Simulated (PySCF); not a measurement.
# CH2Cl2: electronic structure in real space

For CH2Cl2, the scripts below analyse its density (charges, bond critical points, surface potential), see where an electron leaves and enters and measure its response to a uniform field.

Method: levels as typed in each script, gas phase, geometry from GFN2-xTB; program: PySCF 2.14.0.

### Step 1. The starting structure

SMILES `ClCCl`, 5 atoms, charge 0, spin multiplicity 1.

Bond lengths: Cl1–C2 1.772 Å, C2–Cl3 1.771 Å, C2–H4 1.089 Å, C2–H5 1.089 Å. Angles: Cl1–C2–Cl3 111.2°, Cl1–C2–H4 108.4°, Cl1–C2–H5 108.4°, Cl3–C2–H4 108.4°, Cl3–C2–H5 108.4°, H4–C2–H5 112.1°.

Geometry (Å):

```
Cl    1.4619   -0.2195    0.0000
C     0.0000    0.7810    0.0000
Cl   -1.4619   -0.2195    0.0000
H     0.0000    1.3893    0.9030
H     0.0000    1.3893   -0.9030
```

### Step 2. Density, bond paths and surface potential (wB97X/def2-tzvp)

File input.py:

```python
import numpy as np
from pyscf import gto, scf, dft
from pyscf.scf import atom_ks, atom_hf
from scipy.linalg import block_diag

def solve(mol, dm0=None, hcore=None):
    mf = (dft.UKS if mol.spin else dft.RKS)(mol, xc='wb97x')
    mf.grids.level = 3
    mf = mf.density_fit(auxbasis='def2-universal-jkfit')
    mf.conv_tol, mf.max_cycle = 1e-8, 80
    if hcore is not None:
        mf.get_hcore = lambda *args: hcore
    mf.kernel(dm0)
    if not mf.converged:
        mf = mf.newton().run(mf.mo_coeff, mf.mo_occ, max_cycle=30)
    assert mf.converged, 'SCF not converged'
    return mf

mol = gto.M(atom='''
Cl     1.46189    -0.21955     0.00000
C     -0.00002     0.78103     0.00001
Cl    -1.46188    -0.21955     0.00000
H      0.00004     1.38926     0.90301
H     -0.00004     1.38925    -0.90304
''', basis='def2-tzvp', charge=0, spin=0, verbose=4)
mf = solve(mol)
mf.analyze()
# spherically averaged free atoms, for the promolecule
atm = atom_ks.get_atm_nrks(mol, xc='wb97x')
pro = block_diag(*[(atm[a[0]][2] * atm[a[0]][3]) @ atm[a[0]][2].T for a in mol._atom])
np.savez('result.npz', e=mf.e_tot, c=mf.mo_coeff, occ=mf.mo_occ, eps=mf.mo_energy, pro=pro, dip=mf.dip_moment(verbose=0), s2=mf.spin_square()[0])
```

Launch:

```bash
> OMP_NUM_THREADS=1 python input.py
```

### Step 4. Removing and adding an electron (wB97X/def2-tzvp)

File input.py:

```python
import numpy as np
from pyscf import gto, scf, dft
from pyscf.scf import atom_ks, atom_hf
from scipy.linalg import block_diag

def solve(mol, dm0=None, hcore=None):
    mf = (dft.UKS if mol.spin else dft.RKS)(mol, xc='wb97x')
    mf.grids.level = 3
    mf = mf.density_fit(auxbasis='def2-universal-jkfit')
    mf.conv_tol, mf.max_cycle = 1e-8, 80
    if hcore is not None:
        mf.get_hcore = lambda *args: hcore
    mf.kernel(dm0)
    if not mf.converged:
        mf = mf.newton().run(mf.mo_coeff, mf.mo_occ, max_cycle=30)
    assert mf.converged, 'SCF not converged'
    return mf

mol = gto.M(atom='''
Cl     1.46189    -0.21955     0.00000
C     -0.00002     0.78103     0.00001
Cl    -1.46188    -0.21955     0.00000
H      0.00004     1.38926     0.90301
H     -0.00004     1.38925    -0.90304
''', basis='def2-tzvp', charge=0, spin=0, verbose=4)
mf = solve(mol)
out = dict(e0=mf.e_tot, dm0=mf.make_rdm1(), c=mf.mo_coeff, occ=mf.mo_occ, eps=mf.mo_energy)
for name, dq, spin in [('cation', 1, 1)]:
    ion = mol.copy().set(charge=mol.charge + dq, spin=spin).build()
    mi = solve(ion)
    if spin and dq > 0 and mol.nao < 130:
        c, _, stable, _ = mi.stability(return_status=True)
        if not stable:
            mi = solve(ion, mi.make_rdm1(c, mi.mo_occ))
    print(name, 'vertical energy change / eV', (mi.e_tot - mf.e_tot) * 27.211386)
    out.update({'e_' + name: mi.e_tot, 'dm_' + name: mi.make_rdm1(), 's2_' + name: mi.spin_square()[0], 'eps_' + name: mi.mo_energy, 'occ_' + name: mi.mo_occ})
# spherically averaged free atoms, for the promolecule
atm = atom_ks.get_atm_nrks(mol, xc='wb97x')
pro = block_diag(*[(atm[a[0]][2] * atm[a[0]][3]) @ atm[a[0]][2].T for a in mol._atom])
np.savez('result.npz', pro=pro, **out)
```

### Step 5. Response to an electric field (wB97X/def2-tzvp)

File input.py:

```python
import numpy as np
from pyscf import gto, scf, dft
from pyscf.scf import atom_ks, atom_hf
from scipy.linalg import block_diag

def solve(mol, dm0=None, hcore=None):
    mf = (dft.UKS if mol.spin else dft.RKS)(mol, xc='wb97x')
    mf.grids.level = 3
    mf = mf.density_fit(auxbasis='def2-universal-jkfit')
    mf.conv_tol, mf.max_cycle = 1e-8, 80
    if hcore is not None:
        mf.get_hcore = lambda *args: hcore
    mf.kernel(dm0)
    if not mf.converged:
        mf = mf.newton().run(mf.mo_coeff, mf.mo_occ, max_cycle=30)
    assert mf.converged, 'SCF not converged'
    return mf

mol = gto.M(atom='''
Cl     1.46189    -0.21955     0.00000
C     -0.00002     0.78103     0.00001
Cl    -1.46188    -0.21955     0.00000
H      0.00004     1.38926     0.90301
H     -0.00004     1.38925    -0.90304
''', basis='def2-tzvp', charge=0, spin=0, verbose=4)
field = np.array([0.004, 0.0, 0.0])  # atomic units
mol.set_common_orig(mol.atom_charges() @ mol.atom_coords() / mol.atom_charges().sum())
mf = solve(mol)
out = dict(dm0=mf.make_rdm1(), d0=mf.dip_moment(unit='AU'), e0=mf.e_tot)
for name, sign in (('p', 1), ('m', -1)):
    h = mf.get_hcore() + sign * np.einsum('x,xij->ij', field, mol.intor('int1e_r'))
    mi = solve(mol, mf.make_rdm1(), h)
    out.update({'dm' + name: mi.make_rdm1(), 'd' + name: mi.dip_moment(unit='AU'), 'e' + name: mi.e_tot})
# spherically averaged free atoms, for the promolecule
atm = atom_ks.get_atm_nrks(mol, xc='wb97x')
pro = block_diag(*[(atm[a[0]][2] * atm[a[0]][3]) @ atm[a[0]][2].T for a in mol._atom])
np.savez('result.npz', pro=pro, **out)
```

(Steps that only read results are left out.)

Q: Predict the outcome of this session. Wanted: dipole moment; HOMO, LUMO; polarisability along the field.

**Answer**, as computed:

```
                                        quantity            value
                 dipole moment (wB97X/def2-tzvp)           1.74 D
                    HOMO, LUMO (wB97X/def2-tzvp)  -11.20, 2.28 eV
polarisability along the field (wB97X/def2-tzvp)       46.7 bohr³
```

**Reading.** At wB97X/def2-tzvp: The highest Hirshfeld charge is on H4 and H5 (+0.06 e), the lowest on Cl1 and Cl3 (−0.05 e). Measured dipole moment of CH2Cl2: 1.62 D (NIST CCCBDB Release 22 (SRD 101), experimental dipoles). This calculation gives 1.74 D (+0.12 D). The geometry is from GFN2-xTB, and vibration is left out. All values hold at the given geometry, in the gas phase.

**Sources of the measured values.**

The compiled enthalpy of formation of gaseous CH₂Cl₂ from the elements at 298 K is −22.1 kcal/mol [1] or −95.40 kJ/mol [2], the former being about 3 kJ/mol less negative. The compiled value for 0 K is −88.5 kJ/mol [3], and should be compared with the other two only after thermal correction. Vaporisation of the pure liquid at 298.15 K takes 28.56 kJ/mol [2]. Atomization of the gas to C, 2 H and 2 Cl is put at 355 kcal/mol [15], a rounded figure that rests on an older heat of formation. A static atomization energy is larger than the measured enthalpy, because the molecule's zero-point energy of roughly 18 kcal/mol is only partly offset by thermal terms of a few kcal/mol.

Compiled electric dipole moments are 5.40 × 10⁻³⁰ C m [5], an older value, 5.34 × 10⁻³⁰ C m [6] and 1.60 D [7]; the last two agree on conversion. The compiled mean polarizability volume is 6.80 × 10⁻²⁴ cm³ [6]. The first ionisation energy is given as 11.32 eV [8], and gas-phase photoelectron spectroscopy places the Cl 2s level at 277.6 eV [12]. Resonant annihilation of positrons in the low-pressure gas gives a measured binding energy of 32 ± 4 meV for a positron attached to the neutral molecule [4].

For ³⁵Cl, the compiled quadrupole coupling components along the a, b and c inertial axes are −41.8, 2.6 and 39.2 MHz [13]. The b component is an old value, and later work gives a somewhat smaller one. These axes do not follow the C–Cl bonds, so a computed tensor has to be rotated into the inertial frame before comparison. An older coupling constant along the bond, from hyperfine structure in the microwave rotational spectrum of the gas, has a magnitude of 78.4 MHz [14]. This is exactly twice the c component, which suggests that it was derived from the same kind of data by assuming a field gradient symmetric about the bond, so it should not be taken as an independent check.

Compiled NMR parameters are a methylene ¹H shift of 5.3 ppm [11], a one-bond C–H coupling of 178.0 Hz [9] and a geminal H–H coupling of −7.5 Hz [10]. They most likely refer to the liquid or a solution rather than the gas, and so serve as general guides rather than fine tests of a calculation on the isolated molecule.

Sources

[1] a printed reference work, on standard thermodynamic properties of inorganic and organic compounds
[2] a printed reference work, on physical properties of chlorinated organic solvents
[3] a printed reference work, on enthalpies of formation of small atmospheric molecules
[4] "Effect of chlorination on positron binding to hydrocarbons: experiment and theory" (2021, arXiv:2104.05338)
[5] a printed reference work, on molecular polarisabilities and hyperpolarisabilities of small molecules
[6] a printed reference work, on molecular dipole moments, polarizabilities and electron affinities
[7] a printed reference work, on intermolecular forces, dipole moments and molecular polarizabilities
[8] a printed reference work, on gas-phase proton affinities and ionisation energies
[9] a printed reference work, on carbon-13 NMR shifts and coupling constants
[10] a printed reference work, on proton NMR spin systems and coupling constants
[11] a printed reference work, on proton NMR shifts, units and azeotrope tables
[12] a printed reference work, on core-electron binding energies of compounds by photoelectron spectroscopy
[13] a printed reference work, on nuclear quadrupole coupling constants in molecules
[14] a printed reference work, on nuclear quadrupole resonance coupling constants and chemical shifts
[15] a printed reference work, on atomization energies and formation heats of organic molecules

From NIST CCCBDB Release 22 (SRD 101), experimental dipoles, for the gas of CH2Cl2: dipole moment 1.62 D.

Time and hardware: 3 timed runs behind this (inputs of 5 atoms) took 6.8 to 83 s of wall time each, on one thread of Intel Xeon Platinum 8488C (Sapphire Rapids). The hosts were shared with other jobs, which can slow a run.
